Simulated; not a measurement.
# CH2O2: geometry optimisation in Python

What geometry does CH2O2 take? A script is to give a geometry optimisation; the system is CH2O2. SMILES: OC=O.

Program: an electronic-structure code through its Python package. Level of theory: r2SCAN/def2-SVP. These are calculated values, not measurements.

**Measured values to compare with.**

The thermochemical, structural and electrical data below are compiled values for the gas; the vibrational bands come from ices.

The formation enthalpy from the elements at 298 K is −378.6 kJ/mol [1], and another reference work gives a standard gas-phase value of −378.7 kJ/mol [3]. At 0 K the values are −371.6 kJ/mol [1] and −371.4 kJ/mol [2]. The 0 K pair is the simpler target, but a static atomisation energy must first be lowered by the molecule's zero-point energy, roughly 90 kJ/mol. A compiled atomisation enthalpy of 481.4 kcal/mol [11] rests on an old heat of formation and lies about 4 kcal/mol below the modern 298 K value, so it should not serve as a benchmark.

The proton affinity is 742.0 kJ/mol [7]; the carbonyl oxygen is the favoured site of protonation. The first ionisation energy is 11.33 eV [4], which matches the known adiabatic threshold; a vertical calculation should come out higher.

The dipole moment is 1.41 D [10]. This is the size known for the more stable conformer, whose hydroxyl hydrogen points towards the carbonyl oxygen. The other conformer has a dipole more than twice as large, so the conformer must be checked before comparing.

Rotational spectroscopy gives A = 77512.23 MHz, B = 12055.1 MHz and C = 10416.15 MHz in the A-reduction [6]. A separate ground-state value, A₀ = 2.58548 cm⁻¹ [5], agrees with the first of these to within about 2 MHz.

An older structure, derived from the spectra of several isotopic species, has bond lengths of 1.202 Å for C=O, 1.343 Å for C–O, 1.097 Å for C–H and 0.972 Å for O–H [5]. The angles are 124.9° for O–C=O, 124.1° for H–C=O and 106.3° for C–O–H [5]. Disagreements of a few thousandths of an ångström with a computed equilibrium geometry carry little weight.

The vibrational bands are a guide to assignment rather than a test of free-molecule frequencies. In CO or CO₂ ice containing about 10% HCOOH, infrared transmission shows a C–O stretch at 1154 cm⁻¹, assigned to the monomer and strongest in CO₂ [8]. In a 1:1 ice with water at 15 K, the C–O stretch is placed at 1211 cm⁻¹ [9]. The first is the closer to the free molecule, where this mode lies near 1100 cm⁻¹; hydrogen bonding to water probably accounts for much of the difference.

The same water ice gives the C=O stretch at 1685 cm⁻¹, the C–H stretch at 2932 cm⁻¹ and a C–H bend at 1067 cm⁻¹ [9]. The C=O band overlaps the water bend and lies well below its usual gas-phase position, by roughly 90 cm⁻¹. A further band at 1380 cm⁻¹ is labelled an OH/CH stretch [9], though at that wavenumber it can only be a bending mode.

Sources

[1] a printed reference work, on atmospheric reaction rates and gas-phase formation enthalpies
[2] a printed reference work, on standard thermodynamic properties of substances
[3] a printed reference work, on standard thermodynamic properties of chemical substances
[4] a printed reference work, on gas-phase proton affinities and ionisation energies
[5] a printed reference work, on rotational constants and structures of polyatomic molecules
[6] a printed reference work, on rotational and centrifugal distortion constants of asymmetric rotors
[7] a printed reference work, on gas-phase proton affinities of small molecules
[8] "Infrared spectroscopy of HCOOH in interstellar ice analogues" (2007, arXiv:0705.0002)
[9] "Processing of formic acid-containing ice by heavy and energetic cosmic ray analogues" (2014, arXiv:1411.1991)
[10] a printed reference work, on gas-phase electric dipole moments of small molecules
[11] a printed reference work, on atomization energies and formation heats of organic molecules

The values used for the comparison:

From a printed reference work, monograph, for the gas of CH2O2: rotational constant 10416.1 MHz.

From NIST CCCBDB Release 22 (SRD 101), experimental dipoles, for the gas of CH2O2: dipole moment 1.41 D.

How close the calculation comes is told below.

## Step 1: Starting point

Bond lengths: O1–C2 1.342 Å, C2–O3 1.216 Å, O1–H4 0.980 Å, C2–H5 1.100 Å. Angles: O1–C2–O3 121.8°, O1–C2–H5 111.5°, O3–C2–H5 126.7°, C2–O1–H4 104.3°.

No structure file is read: the coordinates are typed or built in the script.

## Step 2: Script

Contents of ch2o2_opt.py:

```python
"""Relax the CH2O2 molecule."""

import itertools
import warnings

import dft as az
from ase.data import atomic_numbers, covalent_radii
import numpy as np

warnings.simplefilter("ignore", az.DeckWarning)

geometry_ang = [
    ("O", [0.7921, -0.5824, -0.0517]),
    ("C", [-0.4217, -0.0147, 0.0172]),
    ("O", [-0.5641, 1.1926, 0.0613]),
    ("H", [1.4138, 0.1754, -0.0538]),
    ("H", [-1.2202, -0.7709, 0.0269]),
]
molecule = az.Crystal.molecule()
for symbol, xyz in geometry_ang:
    molecule = molecule.atom(symbol, xyz)

model = (
    molecule.calculation()
    .basis(gaussian="def2-SVP")
    .functional("r2SCAN")
)
symbols = [site.symbol for site in molecule.cartesian_sites]
start = np.array([site.position_ang for site in molecule.cartesian_sites], dtype=float)
def progress(event):
    if event["event"] == "relax_step":
        row = event["data"]
        print(f"step {row['step']:3d}  E = {row['lagrangian_ev']:.6f} eV  largest force component {row['allowed_force_max_ev_ang']:.4f} eV/A")


report = model.relax(force_tolerance=0.005).session().plan().execute(on_event=progress).report
end = np.array(report["positions_ang"])

print(f"E = {report['free_energy_ev']:.6f} eV = {report['free_energy_ev'] / 27.211386246:.7f} Ha")
print("converged:", report["converged"], " doubts:", report["published_state_doubts"] or "none")

# pairs closer than 1.2 times the sum of covalent radii, before or after
radius = [covalent_radii[atomic_numbers[s]] for s in symbols]
span = lambda where, i, j: np.linalg.norm(where[i] - where[j])
bonded = [(i, j) for i, j in itertools.combinations(range(len(symbols)), 2) if min(span(start, i, j), span(end, i, j)) < 1.2 * (radius[i] + radius[j])]
print("pair        before    after (A)")
for i, j in bonded:
    print(f"{symbols[i]}{i}-{symbols[j]}{j}".ljust(10), f"{span(start, i, j):8.4f} {span(end, i, j):8.4f}")

charges = report["charge_distribution"]
print("dipole moment", round(4.803205 * float(np.linalg.norm(charges["dipole_moment_e_ang"])), 3), "D")
print("Mulliken:", [(s, round(q, 3)) for s, q in zip(symbols, charges["mulliken_charges_e"])])
```

## Step 3: The calls as engine input

The package turns the script's settings into the engine's input:

```yaml
crystal:
  periodic: [false, false, false]
  atoms:
    - { symbol: O, position_ang: [0.7921, -0.5824, -0.0517] }
    - { symbol: C, position_ang: [-0.4217, -0.0147, 0.0172] }
    - { symbol: O, position_ang: [-0.5641, 1.1926, 0.0613] }
    - { symbol: H, position_ang: [1.4138, 0.1754, -0.0538] }
    - { symbol: H, position_ang: [-1.2202, -0.7709, 0.0269] }
basis:
  gaussian:
    orbitals: def2-SVP
hamiltonian:
  xc: r2scan
relax:
  f_tol: 0.005
```

## Step 4: Launch

The run is started by

```console
python ch2o2_opt.py
```

What it wrote:

```text
step   1  E = -5157.116917 eV  largest force component 1.6680 eV/A
step   2  E = -5157.138081 eV  largest force component 0.5843 eV/A
step   3  E = -5157.145180 eV  largest force component 0.0771 eV/A
step   4  E = -5157.144702 eV  largest force component 0.1747 eV/A
step   5  E = -5157.145497 eV  largest force component 0.0338 eV/A
step   6  E = -5157.145581 eV  largest force component 0.0072 eV/A
step   7  E = -5157.145582 eV  largest force component 0.0005 eV/A
E = -5157.145588 eV = -189.5216047 Ha
converged: True  doubts: none
pair        before    after (A)
O0-C1        1.3418   1.3409
O0-H3        0.9802   0.9753
C1-O2        1.2165   1.2005
C1-H4        1.0998   1.1119
dipole moment 1.505 D
Mulliken: [('O', -0.208), ('C', 0.236), ('O', -0.258), ('H', 0.194), ('H', 0.036)]
```

It took 14 s on 1 thread of Arm Neoverse V1, shared host; peak memory 0.19 GiB.

## Step 5: The run's own record

From the engine's report, whether the script printed it or not:

| item | value |
| --- | --- |
| SCF cycles in all | 71 |
| orbitals | 52 |
| total energy (eV) | -5157.14559 |

## Step 6: The relaxation, step by step

Relaxation path:

| step | E - E(step 1) (eV) | largest force component (eV/Å) |
| --- | --- | --- |
| 1 | 0.0000 | 1.6680 |
| 2 | -0.0212 | 0.5843 |
| 3 | -0.0283 | 0.0771 |
| 4 | -0.0278 | 0.1747 |
| 5 | -0.0286 | 0.0338 |
| 6 | -0.0287 | 0.0072 |
| 7 | -0.0287 | 0.0005 |

Step 1 is the start. Step 4 was tried and not accepted.

Before: Bond lengths: O1–C2 1.342 Å, C2–O3 1.216 Å, O1–H4 0.980 Å, C2–H5 1.100 Å. Angles: O1–C2–O3 121.8°, O1–C2–H5 111.5°, O3–C2–H5 126.7°, C2–O1–H4 104.3°.

After: Bond lengths: O1–C2 1.341 Å, C2–O3 1.201 Å, O1–H4 0.975 Å, C2–H5 1.112 Å. Angles: O1–C2–O3 125.1°, O1–C2–H5 109.4°, O3–C2–H5 125.6°, C2–O1–H4 106.6°.

## Step 7: Results

| quantity | value |
| --- | --- |
| total energy | -5157.1456 eV |
| dipole moment | 1.50 D |
| moves of the relaxation | 5 |
| energy gained | 0.029 eV |
| last largest force component | 0.0005 eV/Å |

**Reading.** The relaxed geometry gives a rotational constant C of 10458 MHz for the commonest isotopes; measured is 10416.1 MHz (a printed reference work, monograph), a miss of +0.4 %. Ground-state constants hold zero-point motion. After 5 moves the largest shift is 0.046 Å, of atom 4 (H). Against the measured dipole moment of CH2O2, 1.41 D (NIST CCCBDB Release 22 (SRD 101), experimental dipoles), the calculated 1.50 D is off by +6.7 %. The end point is the stationary point reached from this start; no frequency run checks that it is a minimum, and the basis set is modest.
